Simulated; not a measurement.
# I2: harmonic frequencies at the relaxed geometry from a Python script

Aim: harmonic frequencies at the relaxed geometry, for I2, run from a script.

Program: an electronic-structure code through its Python package. Level of theory: CAM-B3LYP/def2-TZVP. These are calculated values, not measurements.

## 1. The system

Bond lengths: I1–I2 2.660 Å.

No structure file is read: the coordinates are typed or built in the script.

## 2. The script

i2_freq.py reads:

```python
"""Vibrations and zero-point energy of I2."""

import itertools

import dft as az
from ase.data import atomic_numbers, covalent_radii
import numpy as np


def main() -> None:
    geometry_ang = [
        ("I", [1.33, 0.0, 0.0]),
        ("I", [-1.33, 0.0, 0.0]),
    ]
    mol = az.Crystal.molecule()
    for symbol, xyz in geometry_ang:
        mol = mol.atom(symbol, xyz)

    base = (
        mol.calculation()
        .basis(gaussian="def2-TZVP")
        .functional("CAM-B3LYP")
    )
    symbols = [site.symbol for site in mol.cartesian_sites]
    start = np.array([site.position_ang for site in mol.cartesian_sites], dtype=float)
    data = base.relax(force_tolerance=0.003, max_steps=100).run().report
    end = np.array(data["positions_ang"])

    # pairs closer than 1.2 times the sum of covalent radii, before or after
    radius = [covalent_radii[atomic_numbers[s]] for s in symbols]
    span = lambda where, i, j: np.linalg.norm(where[i] - where[j])
    bonded = [(i, j) for i, j in itertools.combinations(range(len(symbols)), 2) if min(span(start, i, j), span(end, i, j)) < 1.2 * (radius[i] + radius[j])]
    print("pair        before    after (A)")
    for i, j in bonded:
        print(f"{symbols[i]}{i}-{symbols[j]}{j}".ljust(10), f"{span(start, i, j):8.4f} {span(end, i, j):8.4f}")

    # frequencies need a stationary point, so they are taken at the relaxed geometry
    minimum = az.Crystal.molecule()
    for symbol, place in zip(symbols, end):
        minimum = minimum.atom(symbol, place.tolist())
    vibrating = (
        minimum.calculation()
        .basis(gaussian="def2-TZVP")
        .functional("CAM-B3LYP")
        .phonons(temperatures=(298.15, 498.15, 100))
    )
    vib = vibrating.run().report["vibrations"]
    sums = vib["harmonic_sums"]
    modes = [m["omega_inv_cm"] for m in sums["modes_at_gamma"] if m["rigid_motion"] == "no"]
    print("frequencies (1/cm):", " ".join(f"{w:.0f}" for w in modes))
    print("imaginary modes:", sum(w < 0 for w in modes), " zero-point energy:", round(sums["zero_point_energy_ev"], 4), "eV")


if __name__ == "__main__":
    main()
```

## 3. Launch

Command:

```bash
$ python i2_freq.py
```

**Question.** What results will this script give? Wanted: moves of the relaxation of run 1; energy gained in run 1; last largest force component of run 1; highest frequency; imaginary modes; zero-point energy.

The runs gave:

```
                             quantity        value
                        runs compared            2
     moves of the relaxation of run 1            2
               energy gained in run 1     0.000 eV
last largest force component of run 1  0.0004 eV/Å
                    highest frequency     225 cm⁻¹
                      imaginary modes            0
                    zero-point energy     0.014 eV
```

What this shows: The relaxed geometry gives a rotational constant B of 0.037404 cm⁻¹ for the commonest isotopes; measured is 0.03737 cm⁻¹ (a printed reference work, textbook), a miss of +0.1 %. Run 1: The relaxation took 2 moves; the largest shift is 0.003 Å. The start was already close to the minimum. The one frequency is real, so the geometry is a minimum. The values are harmonic; measured fundamentals also hold anharmonic shifts, mostly downward for stretches. The frequencies are harmonic and unscaled, in a modest basis. def2 sets replace the cores of elements past krypton by effective core potentials.

**Sources of the measured values.**

Time-resolved x-ray scattering from vapour at about 373 K and 50 Torr, pumped at 520 nm, gives an I–I separation of $2.3 \pm 0.4$ Å at the start of dissociation, against a known value quoted as 2.666 Å [1]. For the excited B state the same experiment gives an equilibrium separation of $3.7 \pm 0.1$ Å, in line with the range of about 3.6–3.8 Å expected for the vibrational levels involved [1]. This is not the potential minimum, which lies near 3.0 Å. The B-state beat appears at an angular frequency of $11.6 \pm 1.1$ rad/ps [1], or roughly 60 cm$^{-1}$, about half the harmonic wavenumber of that state.

Emission bands from a discharge have a mean spacing of 210 cm$^{-1}$, matching an earlier ground-state vibrational interval [2]. This is an anharmonic spacing, not the harmonic wavenumber; anharmonicity puts even the fundamental about 1 cm$^{-1}$ below the harmonic value.

Two B–X lines, measured against a frequency comb and corrected for pressure and power shifts, have $a_1$ hyperfine components at $576\,280\,542\,700.5$ kHz for P(34) 39-0 and $576\,292\,529\,065.3$ kHz for R(36) 39-0, each known to about 5 kHz [4]. Because they end on $v'=39$, they lie roughly 0.4 eV above the energy between the two potential minima.

Hyperfine fits give the iodine quadrupole coupling as a difference, $\Delta eQq$, B state minus X state:

- R(37) 16-1: $1935.034 \pm 0.002$ MHz [3]
- P(33) 16-1: $1935.059 \pm 0.003$ MHz [3]
- R(101) 17-1: $1933.277 \pm 0.002$ MHz [3]
- P(131) 18-1: $1931.596 \pm 0.003$ MHz [3]
- P(34) 39-0: $1898.753 \pm 0.003$ MHz [4]
- R(36) 39-0: $1898.719 \pm 0.004$ MHz [4]

These belong to different rovibrational levels, so their spread is not experimental scatter. The corresponding difference in the scalar spin–spin constant is $-9.1 \pm 0.2$ kHz for P(34) 39-0 [4].

Sources

[1] "Characterizing dissociative motion in time-resolved x-ray scattering from gas-phase diatomic molecules" (2019, arXiv:1902.01972)
[2] "Description and Analysis of the First Spectrum of Iodine" (1959, doi:10.6028/Jres.063A.001)
[3] "Absolute frequency measurements and hyperfine structures of the molecular iodine transitions at 578 nm" (2016, arXiv:1603.07416)
[4] "Measurement of transition frequencies and hyperfine constants of molecular iodine at 520.2 nm" (2024, arXiv:2409.16522)

From a printed reference work, textbook, for the gas of I2: rotational constant 0.03737 cm⁻¹.

Timing: 3 timed runs behind this (inputs of 2 atoms) took 14 to 32 s of wall time each, on one thread of Arm Neoverse V1. The hosts were shared, and the program was a development build.
